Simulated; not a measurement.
# SmSb: a trial structure relaxed

Where does this trial cell of SmSb go when cell and atoms are let free?

Program: an electronic-structure code. Level of theory: DFT PBE, scalar-relativistic, plane waves, PAW; 4f electrons in the core of a trivalent norm-conserving potential. These are calculated values, not measurements.

**Experimental background.**

The Fermi-surface data come from angle-resolved photoemission on flux-grown single crystals, cleaved and measured in the paramagnetic phase at 10–20 K [1]. They are therefore to be set beside a paramagnetic band structure, not an antiferromagnetic one.

At Γ, the small hole pocket β has an effective mass of 0.21 mₑ and the large hole pocket δ one of 0.73 mₑ, both defined as ħk_F/v_F [1]. The matching calculated quantity is the band slope at the Fermi level, not the curvature at the band edge. Spin–orbit coupling has to be included, because it splits the Sb 5p states that form these pockets.

The electron pocket at X is strongly anisotropic, with 0.17 mₑ for its α cross section and 2.69 mₑ for γ [1]. These are two directions of one pocket, not conflicting results.

The cross-sectional areas are 0.0254 Å⁻² for α and 0.0383 Å⁻² for β [1]. The momentum resolution was typically 0.01 Å⁻¹ [1], about a tenth of the radius of a circle with either area, so small differences from calculated areas carry little weight.

Reference works give a cubic lattice constant of 11.84 bohr [3], about 6.3 Å, and a transition temperature of 2.11 K [2], which matches the known onset of antiferromagnetic order. Both compiled values serve as coarse checks only.

Sources

[1] "Probing the Origin of Extreme Magnetoresistance in Pr/Sm Mono-Antimonides/Bismuthides" (2019, arXiv:1902.03353)
[2] a printed reference work, on crystal field effects on rare earth elastic constants
[3] a printed reference work, on electronic structure and lattice constants of rare-earth monopnictides

This is context; the session makes no direct comparison.

### 1 The system as given

The structure is cubic, space group Fm-3m (No. 225). The conventional cell has a = 6.062 Å, b = 6.062 Å, c = 6.062 Å, α = 90.00°, β = 90.00°, γ = 90.00°. Around Sm (site symmetry m-3m) lie 6 Sb at 3.03 Å. Around Sb (site symmetry m-3m) lie 6 Sm at 3.03 Å.

Structure file:

```
CELL_PARAMETERS angstrom
0.00000 3.03121 3.03121
3.03121 0.00000 3.03121
3.03121 3.03121 0.00000
ATOMIC_POSITIONS crystal
Sm 0.00000 0.00000 0.00000
Sb 0.50000 0.50000 0.50000
```

The cell is invented: species swapped into a database cell of TbTe (Fm-3m, No. 225), with Sm on the Tb sites and Sb on the Te sites. Its size is a rough estimate.

### 2 Probe: one point on a coarse mesh

input.yaml

```yaml
crystal:
  lattice:
    - [0.0, 3.03120761, 3.03120761]
    - [3.03120761, 0.0, 3.03120761]
    - [3.03120761, 3.03120761, 0.0]
  atoms:
    - { symbol: Sm, position: [0.0, 0.0, 0.0] }
    - { symbol: Sb, position: [0.5, 0.5, 0.5] }
basis:
  ecutwfc: 690
kpoints:
  mp_grid: { grid: [6, 6, 6] }
hamiltonian:
  xc: pbe
  pseudopotentials:
    kind: paw
    paw: { Sm: "pseudopotentials/pbe/nc/lanthanide_3plus/Sm.nc.paw" }
scf:
  occupations: { method: gaussian, width: 0.1 }
  lower_state_search: "off"
output:
  forces: true
  stress: true
  eigenvalues: true
```

On the command line:

```console
dft run input.yaml --threads 1 --pin off --max-ram 2560MiB --backend cpu --events-out ev --progress --plain --runs-dir out
```

The program printed, cut to the lines that bear on the results:

```text
Warning: RAYON_NUM_THREADS=1 ignored (pool sized by the plan → 1); use --threads N
Sm: read from a norm-conserving record beside PAW files; such a site has no one-centre terms, and under a hybrid no exact exchange with its core (scaled_semilocal), whatever hamiltonian.pseudopotentials.frozen_core_exchange says
[...]
Pseudopotentials: kind: paw
Pseudopotential: Sm, nc, valence charge 11, recommended cutoff 680.284656 eV (normal), <dir>
Pseudopotential: Sb, paw, valence charge 15, recommended cutoff 420 eV (normal), Sb.paw
Functional definition: PBE
[...]
Crystal: 2 atoms, lattice volume = 55.703 Å³
Basis set: ecut = 690 eV, 2277 PW (Γ), exchange–correlation on 80×80×80 points (8 copies of the dense FFT grid, shifted against one another)
Bands: 17, of which v1, the nominal top of the filled ones, is band 13 counted from 1 (12 counted from 0)
Symmetry: 48 space group operations
Space group: Fm-3m (ITA 225), of the structure as read, at distance tolerance 3.8e-5 Å
k-points: 16 of 216
[...]
SCF iter   1: F=—  HF=-7577.205976 eV  |F-HF|=—  |Δ(HF+E_count)|=         —  Δρ=3.25e-2  dr2=8.67e-1  ethr=3.10e-3  ⟨swp⟩=6.0  Hψ=1516  notcnv=0
[...]
SCF iter   6: F=-7576.922781 eV  HF=-7576.922781 eV  |F-HF|=5.76e-8  |Δ(HF+E_count)|=   1.51e-7  Δρ=1.49e-5  dr2=9.59e-8  ethr=3.85e-10  ⟨swp⟩=8.5  Hψ=1642  notcnv=0
[...]
SCF converged after 6 iterations
Free energy (F): -7576.922781 eV
[...]
E sigma→0 (E₀):  -7576.921187 eV
Entropy (-TS):   -0.003188 eV (-1.594 meV/atom)
Fermi energy:    11.512459 eV
[...]
--- Forces (eV/Å), atoms counted from 1 ---
  atom   1  Sm    -0.00000000     0.00000000    -0.00000000
  atom   2  Sb     0.00000000     0.00000000    -0.00000000
[...]
--- Stress (GPa, compression-positive) ---
        8.785745       0.000000       0.000000
        0.000000       8.785745      -0.000000
        0.000000       0.000000       8.785745
  P = ⅓ Tr σ = 8.7857 GPa (87.857 kbar)
--- Band table (eV; the first three rows and the last of 16) ---
  k-point 0: bands = ["-29.1649", "-16.3809", "-16.3809", "-16.3375", "-16.3375", "-16.3375", "-8.5674", "-8.5674", "-8.5674", "1.6507", "12.6267", "12.6267", "12.6267", "12.6635", "12.6635", "12.6635", "13.4804"]
[...]
```

It took 1.9 s on 1 thread of Arm Neoverse V1, shared host; peak memory 0.32 GiB.

From the probe: pressure 8.8 GPa, largest force 0.00 eV/Å, gap on this mesh none (metal). A guess like this is first relaxed loosely on the coarse mesh.

### 3 Rough relaxation on the coarse mesh

Edit input.yaml of step 2 so:

```diff
@@ -24 +24,6 @@
   eigenvalues: true
+relax:
+  adjacent_minimum: "off"
+  f_tol: 0.04
+  max_steps: 70
+  cell: { stress_tol: 0.4 }
```

On the command line:

```console
dft run input.yaml --threads 1 --pin off --max-ram 2560MiB --backend cpu --events-out ev --progress --plain --runs-dir out
```

The program printed:

```text
Warning: RAYON_NUM_THREADS=1 ignored (pool sized by the plan → 1); use --threads N
Sm: read from a norm-conserving record beside PAW files; such a site has no one-centre terms, and under a hybrid no exact exchange with its core (scaled_semilocal), whatever hamiltonian.pseudopotentials.frozen_core_exchange says
Engine: dft, aarch64-unknown-linux-gnu
[... 4 set-up lines as earlier in the session ...]
  parameter kappa = 0.804
  parameter beta = 0.06672455060314922
  exchange = pbe_x(kappa = kappa, mu = beta*pi^2/3)
  correlation = pbe_c(beta = beta)
Crystal: 2 atoms, lattice volume = 55.703 Å³
Basis set: ecut = 690 eV, 2277 PW (Γ), exchange–correlation on 80×80×80 points (8 copies of the dense FFT grid, shifted against one another)
Bands: 17, of which v1, the nominal top of the filled ones, is band 13 counted from 1 (12 counted from 0)
[... 2 set-up lines as earlier in the session ...]
k-points: 16 of 216
Non-local potential: Sm, projectors of the file, l = 0: 2, l = 1: 2, l = 2: 2, l = 3: 1
Non-local potential: Sb, projectors of the file, l = 0: 2, l = 1: 2, l = 2: 2, l = 3: 2
PAW form: soft (Blöchl's): semilocal exchange-correlation on the pseudo side does not see the compensation charge
PAW one-centre angular grid: Sb, 590 points (default); XC on 64 Gauss nodes
Initial density: superposition of atomic densities (chi_scale 0.1, normalization cell, long waves kept (reshape's long-wave potential 0.00 eV rms))
Initial wavefunctions: pseudopotential atomic-orbital guess
Functional: x = pbe(κ = 0.804, μ = 0.2195149727645171), c = pbe(β = 0.06672455060314922)
SCF iter   1: F=—  HF=-7577.205976 eV  |F-HF|=—  |Δ(HF+E_count)|=         —  Δρ=3.25e-2  dr2=8.67e-1  ethr=3.10e-3  ⟨swp⟩=6.0  Hψ=1516  notcnv=0
preconditioner: auto → none  [insulator: Δε(μ)=0.226 eV  Ē_g=6.442 eV  σ=0.100 eV  W_gap=0.63  n_scr=14 (ndim 8)  ℏωp=14.1 eV  f_vac=0.000  D(μ)=0.87/eV (n_scr^D=0)  ε∞_Penn≈5.8]
SCF iter   2: F=—  HF=-7576.929360 eV  |F-HF|=—  |Δ(HF+E_count)|=   2.77e-1  Δρ=1.26e-2  dr2=1.01e-1  ethr=3.10e-3  ⟨swp⟩=3.0  Hψ=712  notcnv=0  defer=1
SCF iter   3: F=—  HF=-7576.917151 eV  |F-HF|=—  |Δ(HF+E_count)|=   1.22e-2  Δρ=6.66e-3  dr2=1.53e-2  ethr=3.87e-4  ⟨swp⟩=2.3  Hψ=413  notcnv=0  defer=1
SCF iter   4: F=—  HF=-7576.922741 eV  |F-HF|=—  |Δ(HF+E_count)|=   5.59e-3  Δρ=4.23e-4  dr2=4.92e-5  ethr=5.89e-5  ⟨swp⟩=2.2  Hψ=353  notcnv=0  defer=1
SCF iter   5: F=—  HF=-7576.922781 eV  |F-HF|=—  |Δ(HF+E_count)|=   4.08e-5  Δρ=8.90e-5  dr2=1.95e-6  ethr=1.89e-7  ⟨swp⟩=2.4  Hψ=496  notcnv=0  defer=1
SCF iter   6: F=-7576.922781 eV  HF=-7576.922781 eV  |F-HF|=5.76e-8  |Δ(HF+E_count)|=   1.51e-7  Δρ=1.49e-5  dr2=9.59e-8  ethr=3.85e-10  ⟨swp⟩=8.5  Hψ=1642  notcnv=0
SCF 1 converged in 6 iterations: F = -7576.922781 eV  dr2 = 9.59e-8
relax step   1: F+E_penalty+E_count = -7576.92278124 eV  Δ(F+E_penalty+E_count) = +0.000e0 eV  max|allowed force component| = 2.439e-29 eV/Å  Δτ_max = 0.0000 Å  P = +8.786 GPa  Ω = 55.703 Å³  (6 SCF iters, dr2 threshold 1.00e-7 eV, accepted)
Crystal: 2 atoms, lattice volume = 64.253 Å³
Basis set: ecut = 690 eV, 2685 PW (Γ), exchange–correlation on 80×80×80 points (8 copies of the dense FFT grid, shifted against one another)
Initial density: handed on by an earlier stage of this run
Initial wavefunctions: those handed on with the density
iter 1 solved again at ethr=3.02e-4 eV; its pass at ethr=3.10e-3 eV (dr2=7.84e-2 eV) is discarded
SCF iter   1: F=—  HF=-7577.112948 eV  |F-HF|=—  |Δ(HF+E_count)|=         —  Δρ=6.93e-3  dr2=8.00e-2  ethr=3.02e-4  ⟨swp⟩=1.3  Hψ=2142  notcnv=0
preconditioner: auto → none  [insulator: Δε(μ)=0.148 eV  Ē_g=6.410 eV  σ=0.100 eV  W_gap=0.69  n_scr=14 (ndim 8)  ℏωp=13.1 eV  f_vac=0.000  D(μ)=0.50/eV (n_scr^D=0)  ε∞_Penn≈5.2]
SCF iter   2: F=—  HF=-7577.090152 eV  |F-HF|=—  |Δ(HF+E_count)|=   2.28e-2  Δρ=2.93e-3  dr2=1.03e-2  ethr=3.02e-4  ⟨swp⟩=3.9  Hψ=570  notcnv=0
SCF iter   3: F=—  HF=-7577.087307 eV  |F-HF|=—  |Δ(HF+E_count)|=   2.85e-3  Δρ=1.09e-3  dr2=5.62e-4  ethr=3.96e-5  ⟨swp⟩=2.6  Hψ=445  notcnv=0
SCF iter   4: F=—  HF=-7577.087437 eV  |F-HF|=—  |Δ(HF+E_count)|=   1.30e-4  Δρ=1.44e-4  dr2=1.57e-5  ethr=2.16e-6  ⟨swp⟩=2.1  Hψ=362  notcnv=0
SCF iter   5: F=—  HF=-7577.087440 eV  |F-HF|=—  |Δ(HF+E_count)|=   3.12e-6  Δρ=2.23e-5  dr2=1.39e-7  ethr=7.69e-10  ⟨swp⟩=7.1  Hψ=1777  notcnv=0
SCF iter   6: F=-7577.087440 eV  HF=-7577.087440 eV  |F-HF|=6.02e-9  |Δ(HF+E_count)|=   1.23e-7  Δρ=2.31e-6  dr2=7.37e-9  ethr=5.34e-10  ⟨swp⟩=3.0  Hψ=996  notcnv=0
SCF 2 converged in 6 iterations: F = -7577.087440 eV  dr2 = 7.37e-9
relax step   2: F+E_penalty+E_count = -7577.08744016 eV  Δ(F+E_penalty+E_count) = -1.647e-1 eV  max|allowed force component| = 1.146e-28 eV/Å  Δτ_max = 0.0000 Å  P = -1.391 GPa  Ω = 64.253 Å³  energy of the carried Pulay correction = -8.084e-5 eV  (6 SCF iters, dr2 threshold 2.00e-7 eV, accepted)
Crystal: 2 atoms, lattice volume = 62.933 Å³
Basis set: ecut = 690 eV, 2637 PW (Γ), exchange–correlation on 80×80×80 points (8 copies of the dense FFT grid, shifted against one another)
iter 1 solved again at ethr=5.79e-6 eV; its pass at ethr=3.10e-3 eV (dr2=1.51e-3 eV) is discarded
SCF iter   1: F=—  HF=-7577.094837 eV  |F-HF|=—  |Δ(HF+E_count)|=         —  Δρ=9.80e-4  dr2=1.57e-3  ethr=5.79e-6  ⟨swp⟩=1.9  Hψ=1907  notcnv=0
preconditioner: auto → none  [insulator: Δε(μ)=0.696 eV  Ē_g=6.319 eV  σ=0.100 eV  W_gap=0.61  n_scr=14 (ndim 8)  ℏωp=13.2 eV  f_vac=0.000  D(μ)=0.84/eV (n_scr^D=0)  ε∞_Penn≈5.4]
SCF iter   2: F=—  HF=-7577.094377 eV  |F-HF|=—  |Δ(HF+E_count)|=   4.59e-4  Δρ=4.02e-4  dr2=1.83e-4  ethr=5.79e-6  ⟨swp⟩=3.1  Hψ=471  notcnv=0
SCF iter   3: F=—  HF=-7577.094321 eV  |F-HF|=—  |Δ(HF+E_count)|=   5.66e-5  Δρ=1.48e-4  dr2=9.12e-6  ethr=7.06e-7  ⟨swp⟩=2.9  Hψ=452  notcnv=0
SCF iter   4: F=—  HF=-7577.094323 eV  |F-HF|=—  |Δ(HF+E_count)|=   2.10e-6  Δρ=1.90e-5  dr2=2.13e-7  ethr=3.51e-8  ⟨swp⟩=2.1  Hψ=376  notcnv=0
SCF iter   5: F=-7577.094323 eV  HF=-7577.094323 eV  |F-HF|=1.55e-9  |Δ(HF+E_count)|=   3.09e-8  Δρ=2.67e-6  dr2=2.28e-9  ethr=7.69e-10  ⟨swp⟩=6.7  Hψ=1399  notcnv=0
SCF 3 converged in 5 iterations: F = -7577.094323 eV  dr2 = 2.28e-9
relax step   3: F+E_penalty+E_count = -7577.09432299 eV  Δ(F+E_penalty+E_count) = -6.883e-3 eV  max|allowed force component| = 1.909e-28 eV/Å  Δτ_max = 0.0000 Å  P = -0.257 GPa  Ω = 62.933 Å³  energy of the carried Pulay correction = -6.911e-5 eV  (5 SCF iters, dr2 threshold 2.00e-7 eV, accepted)
Initial wavefunctions: pseudopotential atomic-orbital guess (no wavefunctions were taken with the density)
iter 1 solved again at ethr=2.43e-7 eV; its pass at ethr=3.10e-3 eV (dr2=6.32e-5 eV) is discarded
SCF iter   1: F=—  HF=-7577.094912 eV  |F-HF|=—  |Δ(HF+E_count)|=         —  Δρ=9.12e-5  dr2=3.41e-7  ethr=2.43e-7  ⟨swp⟩=4.1  Hψ=2321  notcnv=0
preconditioner: auto → none  [insulator: Δε(μ)=0.714 eV  Ē_g=6.340 eV  σ=0.100 eV  W_gap=0.64  n_scr=14 (ndim 8)  ℏωp=13.2 eV  f_vac=0.000  D(μ)=0.85/eV (n_scr^D=0)  ε∞_Penn≈5.4]
SCF iter   2: F=—  HF=-7577.094911 eV  |F-HF|=—  |Δ(HF+E_count)|=   9.75e-7  Δρ=4.59e-5  dr2=8.33e-8  ethr=1.31e-9  ⟨swp⟩=2.4  Hψ=500  notcnv=0
SCF iter   3: F=-7577.094911 eV  HF=-7577.094911 eV  |F-HF|=3.53e-10  |Δ(HF+E_count)|=   5.60e-7  Δρ=1.17e-6  dr2=1.88e-10  ethr=4.92e-12  ⟨swp⟩=6.2  Hψ=1639  notcnv=0
SCF 4 converged in 3 iterations: F = -7577.094911 eV  dr2 = 1.88e-10
relax step   4: F+E_penalty+E_count = -7577.09491140 eV  Δ(F+E_penalty+E_count) = -5.884e-4 eV  max|allowed force component| = 1.215e-28 eV/Å  Δτ_max = 0.0000 Å  P = -0.225 GPa  Ω = 62.933 Å³  stress off target by 2.25e-1 GPa  SCF on the basis re-selected at this cell (its energy is not comparable with the rows above)  (3 SCF iters)
basis re-selected at this cell: Δ(F+E_penalty+E_count) = -5.884e-4 eV, ΔP = +0.032 GPa vs the last step (what re-selecting the basis moved, of the pressure what is left beyond the Pulay correction that the steps carried, after the strain that the cell walked since its last selection, with what the two solves' SCF thresholds leave and, on support functions, any second-order correction that the steps lacked; it is no measure of the basis error at this ecutwfc). This SCF's stress stands 2.25e-1 GPa from its target on what of the cell is left free (relax.cell.stress_tol is 4.00e-1 GPa) and its largest allowed force component is 1.21e-28 eV/Å (relax.f_tol is 4.00e-2 eV/Å): within both
SCF converged after 3 iterations
Free energy (F): -7577.094911 eV
Harris-Foulkes:  -7577.094911 eV  (|F-HF|=3.53e-10)
Internal energy: -7577.090656 eV  (E = F + TS)
E sigma→0 (E₀):  -7577.092783 eV
Entropy (-TS):   -0.004256 eV (-2.128 meV/atom)
Fermi energy:    9.864228 eV
--- Per-component energies (eV) ---
  E_band       = -253.722094
  E_kinetic    = 466.254957
  E_local      = -2131.299448  (includes V_loc(G=0)·N_el)
  E_nonlocal   = 396.347382
  E_hartree    = 898.205296
  E_xc         = -410.512065
  E_vxc        = -283.750162  (∫ρ·V_xc dr)
  E_paw        = -4577.141877  (= ΣΔE_a)
  E_vpaw       = -497.685709  (= ΣTr[D̂ρ^β])
  E_aug_tail   = -0.000000  (compensation charges beyond the density's cutoff)
  E_ewald      = -2218.944901
  E_smearing   = -0.004256  (= −TS)
  E_closure    = 0.000000  (closes the sum)
  Σ components = -7577.094911   (vs F -7577.094911, Δ=0.00e0)
--- Forces (eV/Å), atoms counted from 1 ---
  atom   1  Sm     0.00000000    -0.00000000     0.00000000
  atom   2  Sb    -0.00000000     0.00000000     0.00000000
  max |Σ_I F_I| component: 2.28e-28 eV/Å
--- Stress (GPa, compression-positive) ---
       -0.225281      -0.000000       0.000000
       -0.000000      -0.225281      -0.000000
       -0.000000       0.000000      -0.225281
  P = ⅓ Tr σ = -0.2253 GPa (-2.253 kbar)
--- Band table (eV; the first three rows and the last of 16) ---
  k-point 0: bands = ["-31.2543", "-17.9235", "-17.9235", "-17.8929", "-17.8929", "-17.8929", "-10.5985", "-10.5985", "-10.5985", "0.4441", "10.7493", "10.7493", "10.7493", "11.0608", "11.0608", "11.0608", "11.6877"]
  k-point 1: bands = ["-31.2528", "-17.9246", "-17.9246", "-17.8927", "-17.8923", "-17.8923", "-10.6388", "-10.5977", "-10.5977", "0.7286", "8.8729", "9.4954", "9.4954", "11.4643", "11.4643", "11.6295", "13.3467"]
  k-point 2: bands = ["-31.2497", "-17.9268", "-17.9268", "-17.8924", "-17.8911", "-17.8911", "-10.7172", "-10.5959", "-10.5959", "1.4138", "6.9550", "8.5052", "8.5052", "12.1698", "12.3239", "12.3239", "15.3252"]
  k-point 15: bands = ["-31.2468", "-17.9244", "-17.9208", "-17.8928", "-17.8900", "-17.8885", "-10.7038", "-10.6670", "-10.6456", "1.5450", "7.7755", "8.2110", "8.3227", "11.3893", "12.9737", "13.1762", "13.7371"]
--- Relaxed structure (3 steps of the walk, 3 accepted, 1 SCFs on fresh bases) ---
  F+E_penalty+E_count = -7577.09491140 eV   max|allowed force component| = 1.215e-28 eV/Å   (the final SCF, on the basis selected at the relaxed cell)
  cell:  # Å, volume = 62.9328 Å³
    - [4.331066227961251e-34, 3.1570564877335032, 3.1570564877335032]
    - [3.1570564877335032, 2.523801460043597e-34, 3.1570564877335032]
    - [3.1570564877335032, 3.1570564877335032, -2.316801971207213e-34]
  atoms:
    - { symbol: Sm, position: [1.0589453622735995e-35, -1.3236817028405548e-35, -1.3236817028367023e-35] }
    - { symbol: Sb, position: [0.5000000000000001, 0.5000000000000001, 0.5000000000000001] }
```

Run time: 8.8 s. Hardware: 1 thread of Arm Neoverse V1, shared host; peak memory 0.34 GiB.

Relaxation path:

```csv
step,E - E(step 1) (eV/cell),largest force component (eV/Å),pressure (GPa),volume (Å³)
1,0.0000,0.0000,8.79,55.70
2,-0.1647,0.0000,-1.39,64.25
3,-0.1715,0.0000,-0.26,62.93
4,-0.1721,0.0000,-0.23,62.93
```

Step 1 is the start. Step 4 repeats the geometry before it on a plane-wave basis chosen anew for that cell, so its energy need not be comparable with the rows above.

Lengths and angles in the start's conventional setting:

|  | before | after | change |
| --- | --- | --- | --- |
| a (Å) | 6.062 | 6.314 | +4.2 % |
| b (Å) | 6.062 | 6.314 | +4.2 % |
| c (Å) | 6.062 | 6.314 | +4.2 % |
| volume (Å³/atom) | 27.85 | 31.47 | +13.0 % |
| shortest distance (Å) | 3.031 | 3.157 | +4.2 % |
| space group (0.01 Å) | Fm-3m | Fm-3m | same |

The run keeps the 48 symmetry operations of the start, so it could not have lowered the symmetry.

(Continued in part 2 of 2.)
